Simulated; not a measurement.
# SbPd: from the listed structure to its properties, part 2 of 2

Aim: for SbPd, find the equilibrium cell, see whether it has a gap, which orbitals make up the states near it and how charge is shared and compare with the cell as listed.

DFT PBE, scalar-relativistic, plane waves, PAW. Earlier steps stand in the parts before.

**5. Bands, states and charges**

The COD entry's cell or inner coordinates are ideal or old and differ from later refinements, so a difference from it is no clean test against experiment.

Input file input.yaml:

```yaml
crystal:
  lattice:
    - [4.1452224796, 0.0, 0.0]
    - [-2.0726112398, 3.5898679717, 0.0]
    - [0.0, 0.0, 5.6843428059]
  atoms:
    - { symbol: Sb, position: [0.3333333333, 0.6666666667, 0.25] }
    - { symbol: Sb, position: [0.6666666667, 0.3333333333, 0.75] }
    - { symbol: Pd, position: [0.0, 0.0, 0.0] }
    - { symbol: Pd, position: [0.0, 0.0, 0.5] }
basis:
  ecutwfc: 420
kpoints:
  mp_grid: { grid: [12, 12, 8] }
  band_path:
    path:
      - [[0.0, 0.0, 0.0], [0.5, 0.0, 0.0], [0.33333333, 0.33333333, 0.0], [0.0, 0.0, 0.0], [0.0, 0.0, 0.5], [0.5, 0.0, 0.5], [0.33333333, 0.33333333, 0.5], [0.0, 0.0, 0.5]]
      - [[0.5, 0.0, 0.5], [0.5, 0.0, 0.0]]
      - [[0.33333333, 0.33333333, 0.5], [0.33333333, 0.33333333, 0.0]]
    npoints: 14
hamiltonian:
  xc: pbe
scf:
  occupations: { method: gaussian, width: 0.1 }
  n_extra_bands: 10
output:
  forces: true
  stress: true
  eigenvalues: true
  populations: true
  dos: { projected: true, de: 0.02, nscf_kmesh: { grid: [18, 18, 12] } }
  bader: true
```

Command:

```console
> dft run input.yaml --threads 1 --pin off --max-ram 2560MiB --backend cpu --events-out ev --progress --plain --runs-dir out
```

Log:

```text
Warning: RAYON_NUM_THREADS=1 ignored (pool sized by the plan → 1); use --threads N
scf.n_extra_bands = 10 over 33 filled bands (N_el = 66.0): the run solves 43 bands
Engine: dft, x86_64-unknown-linux-gnu
Pseudopotentials: kind: paw
Pseudopotential: Sb, paw, valence charge 15, recommended cutoff 420 eV (normal), Sb.paw
Pseudopotential: Pd, paw, valence charge 18, recommended cutoff 420 eV (normal), Pd.paw
Functional definition: PBE
  parameter kappa = 0.804
  parameter beta = 0.06672455060314922
  exchange = pbe_x(kappa = kappa, mu = beta*pi^2/3)
  correlation = pbe_c(beta = beta)
Crystal: 4 atoms, lattice volume = 84.588 Å³
Basis set: ecut = 420 eV, 1639 PW (Γ), exchange–correlation on 60×60×80 points (8 copies of the dense FFT grid, shifted against one another)
Bands: 43, of which v1, the nominal top of the filled ones, is band 33 counted from 1 (32 counted from 0)
Symmetry: 24 space group operations
Space group: P63/mmc (ITA 194), of the structure as read, at distance tolerance 4.4e-5 Å
k-points: 95 of 1152
Non-local potential: Sb, projectors of the file, l = 0: 2, l = 1: 2, l = 2: 2, l = 3: 2
Non-local potential: Pd, projectors of the file, l = 0: 2, l = 1: 2, l = 2: 2, l = 3: 1
PAW form: soft (Blöchl's): semilocal exchange-correlation on the pseudo side does not see the compensation charge
PAW one-centre angular grid: Sb, 590 points (default); XC on 64 Gauss nodes
PAW one-centre angular grid: Pd, 590 points (default); XC on 64 Gauss nodes
Initial density: superposition of atomic densities (neutral atoms: chi_scale 0, normalization atom), corrected by the library's trained network
Initial wavefunctions: pseudopotential atomic-orbital guess
Functional: x = pbe(κ = 0.804, μ = 0.2195149727645171), c = pbe(β = 0.06672455060314922)
SCF iter   1: F=—  HF=-26916.383129 eV  |F-HF|=—  |Δ(HF+E_count)|=         —  Δρ=2.36e-3  dr2=2.58e-3  ethr=1.77e-3  ⟨swp⟩=6.7  Hψ=17131  notcnv=0  defer=147
preconditioner: auto → LDOS  [metal: Δε(μ)=0.013 eV  Ē_g=9.721 eV  σ=0.100 eV  W_gap=0.07  n_scr=22 (ndim 8)  ℏωp=22.1 eV  f_vac=0.016  D(μ)=1.83/eV (n_scr^D=8)  β→1.0]
SCF iter   2: F=—  HF=-26916.384488 eV  |F-HF|=—  |Δ(HF+E_count)|=   1.36e-3  Δρ=1.35e-3  dr2=1.31e-3  ethr=3.91e-6  ⟨swp⟩=2.1  Hψ=7657  notcnv=0  defer=166
SCF iter   3: F=—  HF=-26916.384133 eV  |F-HF|=—  |Δ(HF+E_count)|=   3.55e-4  Δρ=3.14e-4  dr2=8.46e-5  ethr=1.98e-6  ⟨swp⟩=2.1  Hψ=6597  notcnv=0  defer=166
SCF iter   4: F=—  HF=-26916.384141 eV  |F-HF|=—  |Δ(HF+E_count)|=   7.70e-6  Δρ=4.54e-5  dr2=1.12e-6  ethr=1.28e-7  ⟨swp⟩=2.0  Hψ=4741  notcnv=0  defer=166
iter 5 did not close the SCF: its close was put off for the readings that it lacked (scf_convergence_deferred on its scf_iter line)
SCF iter   5: F=-26916.384141 eV  HF=-26916.384141 eV  |F-HF|=7.36e-8  |Δ(HF+E_count)|=   2.36e-7  Δρ=1.18e-5  dr2=9.45e-8  ethr=1.69e-9  ⟨swp⟩=2.0  Hψ=6087  notcnv=0  defer=166
SCF iter   6: F=-26916.384141 eV  HF=-26916.384141 eV  |F-HF|=1.32e-9  |Δ(HF+E_count)|=   1.79e-8  Δρ=1.91e-6  dr2=2.00e-9  ethr=1.43e-10  ⟨swp⟩=7.9  Hψ=19820  notcnv=0
SCF 1 converged in 6 iterations: F = -26916.384141 eV  dr2 = 2.00e-9
NSCF: frozen V_eff on 129 k-points
NSCF: frozen V_eff on 259 k-points
SCF converged after 6 iterations
Free energy (F): -26916.384141 eV
Harris-Foulkes:  -26916.384141 eV  (|F-HF|=1.32e-9)
Internal energy: -26916.374948 eV  (E = F + TS)
E sigma→0 (E₀):  -26916.379545 eV
Entropy (-TS):   -0.009193 eV (-2.298 meV/atom)
Fermi energy:    14.384727 eV
--- Per-component energies (eV) ---
  E_band       = -702.750098
  E_kinetic    = 1443.969067
  E_local      = -7504.274499  (includes V_loc(G=0)·N_el)
  E_nonlocal   = 1160.515741
  E_hartree    = 3233.830437
  E_xc         = -615.237932
  E_vxc        = -617.255212  (∫ρ·V_xc dr)
  E_paw        = -16654.490551  (= ΣΔE_a)
  E_vpaw       = -1653.368056  (= ΣTr[D̂ρ^β])
  E_aug_tail   = 0.000389  (compensation charges beyond the density's cutoff)
  E_ewald      = -7980.687600
  E_smearing   = -0.009193  (= −TS)
  E_closure    = -0.000000  (closes the sum)
  Σ components = -26916.384141   (vs F -26916.384141, Δ=0.00e0)
--- Forces (eV/Å), atoms counted from 1 ---
  atom   1  Sb    -0.00000000     0.00000000    -0.00000000
  atom   2  Sb    -0.00000000    -0.00000000     0.00000000
  atom   3  Pd    -0.00000000    -0.00000000     0.00000000
  atom   4  Pd    -0.00000000     0.00000000     0.00000000
  max |Σ_I F_I| component: 2.31e-17 eV/Å
--- Stress (GPa, compression-positive) ---
       -0.035060      -0.000000       0.000000
        0.000000      -0.035060       0.000000
        0.000000       0.000000      -0.034186
  P = ⅓ Tr σ = -0.0348 GPa (-0.348 kbar)
--- Band table (eV; the first three rows and the last of 95) ---
  k-point 0: bands = ["-70.3453", "-70.3334", "-36.1495", "-36.1052", "-36.1052", "-36.0902", "-36.0902", "-35.9930", "-14.8699", "-14.8699", "-14.8543", "-14.8520", "-14.8489", "-14.8489", "-14.8454", "-14.8454", "-14.8430", "-14.8430", "2.6298", "5.7302", "8.5686", "9.4555", "9.4555", "9.9354", "10.7560", "10.7560", "11.2124", "11.2124", "12.1680", "12.1680", "14.2616", "14.9599", "14.9599", "16.9082", "17.3845", "17.3845", "17.5545", "19.4507", "20.3502", "20.3502", "22.9258", "22.9258", "23.1709"]
  k-point 1: bands = ["-70.3448", "-70.3338", "-36.1436", "-36.1046", "-36.1046", "-36.0908", "-36.0908", "-35.9991", "-14.8691", "-14.8691", "-14.8542", "-14.8521", "-14.8497", "-14.8497", "-14.8453", "-14.8453", "-14.8431", "-14.8431", "2.6991", "5.4579", "8.8931", "9.5072", "9.5072", "10.0044", "10.7933", "10.7933", "11.1292", "11.1292", "12.0599", "12.0599", "14.1064", "15.1356", "15.1356", "16.4669", "17.3427", "17.3427", "17.7395", "19.7612", "20.3572", "20.3572", "22.5757", "22.5757", "22.9536"]
  k-point 2: bands = ["-70.3435", "-70.3351", "-36.1268", "-36.1030", "-36.1030", "-36.0924", "-36.0924", "-36.0161", "-14.8668", "-14.8668", "-14.8539", "-14.8523", "-14.8520", "-14.8520", "-14.8450", "-14.8450", "-14.8434", "-14.8434", "2.9052", "4.8805", "9.5904", "9.6592", "9.6592", "10.1933", "10.8955", "10.8955", "10.9021", "10.9021", "11.8175", "11.8175", "13.7735", "15.5536", "15.5655", "15.5655", "17.2078", "17.2078", "18.2246", "20.2567", "20.4007", "20.4007", "21.9090", "21.9090", "22.5179"]
  k-point 94: bands = ["-70.3393", "-70.3393", "-36.0992", "-36.0992", "-36.0988", "-36.0988", "-36.0714", "-36.0714", "-14.8637", "-14.8637", "-14.8579", "-14.8579", "-14.8434", "-14.8434", "-14.8426", "-14.8426", "-14.8424", "-14.8424", "4.9026", "4.9026", "9.3162", "9.3162", "10.0913", "10.0913", "10.4295", "10.4295", "11.3929", "11.3929", "11.4355", "11.4355", "12.2807", "12.2807", "12.7268", "12.7268", "18.0029", "18.0029", "20.6706", "20.6706", "21.2534", "21.2534", "23.1295", "23.1295", "23.4255"]
--- Löwdin populations: 4 sites ---
  site symbol       q [e]
     0     Sb     15.4491
     1     Sb     15.4491
     2     Pd     17.3363
     3     Pd     17.3363
  spilling = 0.006501 (of n_electrons = 66.000000)
--- Bader charges: 4 sites ---
  site symbol  charge [e]  shift [e]
     0     Sb      0.4268     0.0000
     1     Sb      0.4268     0.0000
     2     Pd     -0.4268     0.0000
     3     Pd     -0.4268     0.0000
  estimated error of the sums over rays = 4.2e-4 e
```

Run time: 2.9 min. Hardware: 1 thread of Intel Xeon at 2.50GHz (Skylake/Cascade Lake), shared host; peak memory 0.77 GiB.

By site:

```csv
atom,Löwdin electrons,Bader charge (e),Bader volume (Å³)
Sb1,15.45,+0.43,23.1
Sb2,15.45,+0.43,23.1
Pd3,17.34,-0.43,19.2
Pd4,17.34,-0.43,19.2
```

The Löwdin counts miss 0.43 of the 66 electrons, which the atomic orbitals do not span, so they are no charges.

From bands.tsv, the levels nearest the Fermi level at the path's corners, in eV from the Fermi level:

```
point  band 30  band 31  band 32  band 33  band 34  band 35  band 36  band 37
    Γ    -2.22    -0.12     0.57     0.57     2.52     3.00     3.00     3.17
    M    -2.35    -2.20    -2.15    -2.15    -0.79     1.49     3.79     4.39
    K    -2.28    -2.14    -1.73    -0.44    -0.44     0.51     0.51     3.29
    Γ    -2.22    -0.12     0.57     0.57     2.52     3.00     3.00     3.17
    A    -3.09    -0.56    -0.56     2.19     2.19     2.19     2.19     5.33
    L    -2.83    -2.53    -2.53     0.48     0.48     1.71     1.71     4.42
    H    -2.95    -2.10    -2.10    -1.66    -1.66     3.62     3.62     6.29
    A    -3.09    -0.56    -0.56     2.19     2.19     2.19     2.19     5.33
    L    -2.83    -2.53    -2.53     0.48     0.48     1.71     1.71     4.42
    M    -2.35    -2.20    -2.15    -2.15    -0.79     1.49     3.79     4.39
    H    -2.95    -2.10    -2.10    -1.66    -1.66     3.62     3.62     6.29
    K    -2.28    -2.14    -1.73    -0.44    -0.44     0.51     0.51     3.29
```

Counts of states by energy window (eV from the Fermi level), total and by projection:

```csv
from,to,total,Sb 5p,Pd 4d
-8,-7,0.00,0.00,0.00
-7,-6,0.00,0.00,0.00
-6,-5,2.46,1.44,0.91
-5,-4,5.32,1.42,3.79
-4,-3,6.78,1.15,5.43
-3,-2,7.09,0.74,6.14
-2,-1,2.16,0.90,1.09
-1,0,2.19,1.08,0.88
0,1,1.74,1.07,0.44
1,2,1.92,1.29,0.36
2,3,1.93,1.41,0.29
3,4,0.62,0.34,0.07
4,5,1.79,0.16,0.03
5,6,1.95,0.14,0.03
```

Below -8 eV lie 40 or so more states.

**6. Changed: mp_grid.grid [6, 6, 4]**

Input file input.yaml:

```yaml
crystal:
  lattice:
    - [4.1452224796, 0.0, 0.0]
    - [-2.0726112398, 3.5898679717, 0.0]
    - [0.0, 0.0, 5.6843428059]
  atoms:
    - { symbol: Sb, position: [0.3333333333, 0.6666666667, 0.25] }
    - { symbol: Sb, position: [0.6666666667, 0.3333333333, 0.75] }
    - { symbol: Pd, position: [0.0, 0.0, 0.0] }
    - { symbol: Pd, position: [0.0, 0.0, 0.5] }
basis:
  ecutwfc: 420
kpoints:
  mp_grid: { grid: [6, 6, 4] }
hamiltonian:
  xc: pbe
scf:
  occupations: { method: gaussian, width: 0.1 }
output:
  forces: true
  eigenvalues: true
  stress: true
```

Command:

```console
> dft run input.yaml --threads 1 --pin off --max-ram 2560MiB --backend cpu --events-out ev --progress --plain --runs-dir out
```

Log, shortened:

```text
Warning: RAYON_NUM_THREADS=1 ignored (pool sized by the plan → 1); use --threads N
[...]
[... 4 set-up lines as earlier in the session ...]
[...]
Crystal: 4 atoms, lattice volume = 84.588 Å³
Basis set: ecut = 420 eV, 1639 PW (Γ), exchange–correlation on 60×60×80 points (8 copies of the dense FFT grid, shifted against one another)
Bands: 40, of which v1, the nominal top of the filled ones, is band 33 counted from 1 (32 counted from 0)
[... 2 set-up lines as earlier in the session ...]
k-points: 21 of 144
[...]
SCF iter   1: F=—  HF=-26916.389036 eV  |F-HF|=—  |Δ(HF+E_count)|=         —  Δρ=3.19e-3  dr2=1.92e-3  ethr=1.77e-3  ⟨swp⟩=6.6  Hψ=3393  notcnv=0  defer=6
[...]
SCF iter   6: F=-26916.390028 eV  HF=-26916.390028 eV  |F-HF|=1.47e-9  |Δ(HF+E_count)|=   1.03e-8  Δρ=2.85e-6  dr2=3.94e-9  ethr=1.52e-10  ⟨swp⟩=8.0  Hψ=3364  notcnv=0
[...]
SCF converged after 6 iterations
Free energy (F): -26916.390028 eV
[...]
E sigma→0 (E₀):  -26916.385743 eV
Entropy (-TS):   -0.008570 eV (-2.142 meV/atom)
Fermi energy:    14.314438 eV
[...]
--- Forces (eV/Å), atoms counted from 1 ---
  atom   1  Sb     0.00000000     0.00000000    -0.00000000
  atom   2  Sb     0.00000000    -0.00000000     0.00000000
  atom   3  Pd    -0.00000000    -0.00000000    -0.00000000
  atom   4  Pd    -0.00000000     0.00000000     0.00000000
[...]
--- Stress (GPa, compression-positive) ---
       -0.428707      -0.000000       0.000000
        0.000000      -0.428707       0.000000
        0.000000       0.000000       0.435072
  P = ⅓ Tr σ = -0.1408 GPa (-1.408 kbar)
--- Band table (eV; the first three rows and the last of 21) ---
[...]
```

Run time: 8.4 s. Hardware: 1 thread of Intel Xeon at 2.50GHz (Skylake/Cascade Lake), shared host; peak memory 0.38 GiB.

```csv
run,ending,energy change,pressure (GPa),gap (eV),force (eV/Å),cycles,time
step 5,converged,0,0.0,0.00,0.00,6,2.9 min
variant,converged,-1.5 meV/atom,-0.1,0.00,0.00,6,8.4 s
```

Changing the k-point mesh moves the energy by -1.5 meV/atom. Sampling errors of the energy have no fixed sign.

**7. Back to the database's cell**

Input file input.yaml:

```yaml
crystal:
  lattice:
    - [4.0699985306, 0.0, 0.0]
    - [-2.0349992653, 3.5247221209, 0.0]
    - [0.0, 0.0, 5.582]
  atoms:
    - { symbol: Sb, position: [0.3333333333, 0.6666666667, 0.25] }
    - { symbol: Sb, position: [0.6666666667, 0.3333333333, 0.75] }
    - { symbol: Pd, position: [0.0, 0.0, 0.0] }
    - { symbol: Pd, position: [0.0, 0.0, 0.5] }
basis:
  ecutwfc: 420
kpoints:
  mp_grid: { grid: [12, 12, 8] }
hamiltonian:
  xc: pbe
scf:
  occupations: { method: gaussian, width: 0.1 }
output:
  forces: true
  stress: true
  eigenvalues: true
  populations: true
```

Command:

```console
> dft run input.yaml --threads 1 --pin off --max-ram 2560MiB --backend cpu --events-out ev --progress --plain --runs-dir out
```

Log, shortened:

```text
Warning: RAYON_NUM_THREADS=1 ignored (pool sized by the plan → 1); use --threads N
[...]
[... 4 set-up lines as earlier in the session ...]
[...]
Crystal: 4 atoms, lattice volume = 80.077 Å³
Basis set: ecut = 420 eV, 1579 PW (Γ), exchange–correlation on 60×60×80 points (8 copies of the dense FFT grid, shifted against one another)
Bands: 40, of which v1, the nominal top of the filled ones, is band 33 counted from 1 (32 counted from 0)
[... 2 set-up lines as earlier in the session ...]
k-points: 95 of 1152
[...]
SCF converged after 6 iterations
Free energy (F): -26916.298089 eV
[...]
E sigma→0 (E₀):  -26916.294098 eV
Entropy (-TS):   -0.007982 eV (-1.996 meV/atom)
Fermi energy:    15.549267 eV
[...]
--- Forces (eV/Å), atoms counted from 1 ---
  atom   1  Sb    -0.00000000     0.00000000     0.00000000
  atom   2  Sb     0.00000000    -0.00000000     0.00000000
  atom   3  Pd     0.00000000     0.00000000     0.00000000
  atom   4  Pd     0.00000000    -0.00000000     0.00000000
[...]
--- Stress (GPa, compression-positive) ---
        6.535279      -0.000000       0.000000
        0.000000       6.535279       0.000000
        0.000000       0.000000       6.442534
  P = ⅓ Tr σ = 6.5044 GPa (65.044 kbar)
--- Band table (eV; the first three rows and the last of 95) ---
[...]
--- Löwdin populations: 4 sites ---
  site symbol       q [e]
     0     Sb     15.4479
     1     Sb     15.4479
     2     Pd     17.3366
     3     Pd     17.3366
  spilling = 0.006530 (of n_electrons = 66.000000)
```

Wall time 36 s (1 thread of Intel Xeon at 2.50GHz (Skylake/Cascade Lake), shared host); peak memory 0.51 GiB.

Site by site:

```csv
atom,Löwdin electrons
Sb1,15.45
Sb2,15.45
Pd3,17.34
Pd4,17.34
```

The Löwdin counts miss 0.43 of the 66 electrons, which the atomic orbitals do not span, so they are no charges.

**8. What came out**

This closing draws on all 2 parts. Changes of volume or cell count from the first structure of part 1.

```
                                                               quantity                                                                       value
                                                           relaxed cell  a = 4.145 Å, b = 4.145 Å, c = 5.684 Å, α = 90.00°, β = 90.00°, γ = 120.00°
                                                   space group (0.01 Å)                                                          P6_3/mmc (No. 194)
                                                                 volume                                                               21.15 Å³/atom
formation energy (elements from runs with the same settings, not shown)                                                               -0.43 eV/atom
                                                                    gap                                                                none (metal)
                                              states at the Fermi level                                                        1.84 per eV per cell
                                                          Bader charges                                                        Sb +0.43, Pd -0.43 e
                                                            listed cell             21.4 meV/atom above the relaxed cell, 6.5 GPa, gap none (metal)
                        step 4, run with chi_scale 0.1 (against step 3)                                                                0.0 meV/atom
               step 6, run with mp_grid.grid [6, 6, 4] (against step 5)                                                               -1.5 meV/atom
```

Relaxation raised the volume by 5.6 %. PBE usually gives cells somewhat too large. Measured lattice constant a of SbPd: 4.078 Å (a printed reference work, data compilation). This calculation gives 4.145 Å (+1.6 %). Against the measured lattice constant c of SbPd, 5.593 Å (a printed reference work, data compilation), the calculated 5.684 Å is off by +1.6 %. That is the cell relaxed with PBE, without thermal expansion or zero-point motion. It comes out metallic. Of the projected weight within 0.25 eV of the Fermi level, the largest part is Sb 5p (58 %) and Pd 4d (32 %). Bader charges reach 0.4 e, so charge transfer in this metal is moderate. The listed cell costs 21.4 meV/atom and carries a pressure of 6.5 GPa at this level. Spin-orbit coupling is left out, which matters for the bands of Sb.
